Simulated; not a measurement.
**NO2: geometry optimisation from a Python script**

Wanted for NO2: a geometry optimisation. SMILES: [O]N=O.

All numbers are computed with the Python package of the program. Level of theory: PBE0/def2-SVP.

**1. The system**

Bond lengths: O1–N2 1.374 Å, N2–O3 1.247 Å. Angles: O1–N2–O3 120.0°.

The script holds or builds the structure itself.

**2. Script**

Contents of no2_opt.py:

```python
import itertools

import dft as az
from ase.data import atomic_numbers, covalent_radii
import numpy as np

geometry_ang = [
    ("O", (1.1628, -0.2017, 0.0)),
    ("N", (-0.055, 0.4349, 0.0)),
    ("O", (-1.1078, -0.2332, 0.0)),
]
system = az.Crystal.molecule()
for symbol, xyz in geometry_ang:
    system = system.atom(symbol, xyz)

setup = system.calculation().basis(gaussian="def2-SVP").functional("PBE0").spin("collinear", total=1)
symbols = [site.symbol for site in system.cartesian_sites]
start = np.array([site.position_ang for site in system.cartesian_sites], dtype=float)
def progress(event):
    if event["event"] == "relax_step":
        row = event["data"]
        print(f"step {row['step']:3d}  E = {row['lagrangian_ev']:.6f} eV  largest force component {row['allowed_force_max_ev_ang']:.4f} eV/A")


report = setup.relax(force_tolerance=0.005).session().plan().execute(on_event=progress).report
end = np.array(report["positions_ang"])

print("reference energy %16.6f eV" % report["reference_energy_ev"])
print("total energy     %16.6f eV" % report["free_energy_ev"])
print("occupied orbitals outside the frozen core (up, down):", report["n_occupied"], " frozen:", report["n_frozen"], " virtual:", report["n_virtual"])

radius = [covalent_radii[atomic_numbers[s]] for s in symbols]
span = lambda where, i, j: np.linalg.norm(where[i] - where[j])
bonded = [(i, j) for i, j in itertools.combinations(range(len(symbols)), 2) if min(span(start, i, j), span(end, i, j)) < 1.2 * (radius[i] + radius[j])]
print("pair        before    after (A)")
for i, j in bonded:
    print(f"{symbols[i]}{i}-{symbols[j]}{j}".ljust(10), f"{span(start, i, j):8.4f} {span(end, i, j):8.4f}")
for first, second in list(itertools.combinations(bonded, 2)):
    shared = set(first) & set(second)
    if shared and symbols[(j := shared.pop())] != "H":
        i, k = sorted((set(first) | set(second)) - {j})
        u, v = end[i] - end[j], end[k] - end[j]
        angle = np.degrees(np.arccos(np.clip(u @ v / np.linalg.norm(u) / np.linalg.norm(v), -1, 1)))
        print(f"final angle {symbols[i]}{i}-{symbols[j]}{j}-{symbols[k]}{k}: {angle:.2f} deg")
```

**3. Launch**

Started as:

```console
> python no2_opt.py
```

Without the output at hand: what should come out? Wanted: total energy; dipole moment; <S²> of the mean field; moves of the relaxation; energy gained; last largest force component.

As calculated:

| quantity | value |
| --- | --- |
| total energy | -5570.3957 eV |
| dipole moment | 0.34 D |
| <S²> of the mean field (pure state) | 0.753 (0.75) |
| moves of the relaxation | 5 |
| energy gained | 1.320 eV |
| last largest force component | 0.0003 eV/Å |

The relaxation took 5 moves; the largest shift is 0.142 Å, of atom 2 (N). Against the measured dipole moment of NO2, 0.316 D (NIST CCCBDB Release 22 (SRD 101), experimental dipoles), the calculated 0.34 D is off by +7.1 %. The end point is the stationary point reached from this start; no frequency run checks that it is a minimum, and the basis set is modest. The run takes the species as open-shell (spin multiplicity 2), which needn't be its ground state.

**Sources of the measured values.**

Nitrogen dioxide is a bent molecule. In the gas phase, a compiled structure gives an N–O bond length of 1.188 ± 0.005 Å and an O–N–O angle of 134.10 ± 0.25° [4].

Its compiled enthalpy of formation from the elements, for the ideal gas at 0 K, is 8.59 ± 0.2 kcal/mol [1]. At 298 K, reference works give 34.23 ± 0.5 kJ/mol [2] and 7.93 kcal/mol [3]. The second of these is about 33 kJ/mol, so the two differ by roughly 1 kJ/mol, more than the uncertainty attached to the first. The molar heat capacity of the gas at constant volume is listed as 6.9 cal/(mol K) at room temperature [8].

The first adiabatic ionisation energy is 9.586 ± 0.002 eV [6] and the electron affinity 2.273 eV [7], both compiled values. The gas-phase proton affinity is tabulated as 591.0 kJ/mol [5]. For the oxygen 1s level, a compilation of gas-phase photoelectron data gives a binding energy of 541.3 eV [11].

The permanent electric dipole moment is listed as 0.316 × 10⁻¹⁸ esu cm, and the mean polarisability volume as 30.2 × 10⁻²⁵ cm³ [9].

In the near infrared, the ν₁+3ν₃ combination band of the main isotopologue, ¹⁶O¹⁴N¹⁶O, is centred at 5984.7 cm⁻¹, a value quoted from earlier work [10]. The same band of ¹⁸O¹⁴N¹⁸O was first observed at 5854 cm⁻¹, with a Fourier-transform spectrometer coupled to an optical cavity that lengthens the absorption path [10]. That measurement was made at room temperature on a gas mixture at a total pressure of 8.2 mbar, prepared by oxygen exchange between NO₂ and H₂¹⁸O [10]. Replacing both oxygen atoms thus lowers the band centre by about 131 cm⁻¹. Because of anharmonicity, both centres lie below the corresponding sums of harmonic wavenumbers.

Sources

[1] a printed reference work, on enthalpies of formation of small gas molecules
[2] a printed reference work, on thermodynamic properties of minerals and nitrogen compounds
[3] a printed reference work, on thermochemical properties of nickel, niobium and nitrogen compounds
[4] a printed reference work, on bond lengths and angles of inorganic molecules
[5] a printed reference work, on gas-phase proton affinities and ionisation energies
[6] a printed reference work, on ionisation energies of gas-phase atoms and small molecules
[7] a printed reference work, on electron affinities and ionization of atoms and molecules
[8] a printed reference work, on kinetic theory and specific heats of gases
[9] a printed reference work, on physical properties of adsorbate gases and vapors
[10] "Experimental observation of the ν1+3ν3 combination bands of 16O14N18O and 18O14N18O in the near infrared spectral region" (2024, doi:10.1016/j.heliyon.2024.e24853)
[11] a printed reference work, on core-level binding energies from photoelectron spectroscopy

From NIST CCCBDB Release 22 (SRD 101), experimental dipoles, for the gas of NO2: dipole moment 0.316 D.

Run times: of two timed runs behind this (inputs of 3 atoms), the shorter took 10 s of wall time and the longer 11 s, on one thread of Arm Neoverse V1. The hosts were shared, and the program was a development build.
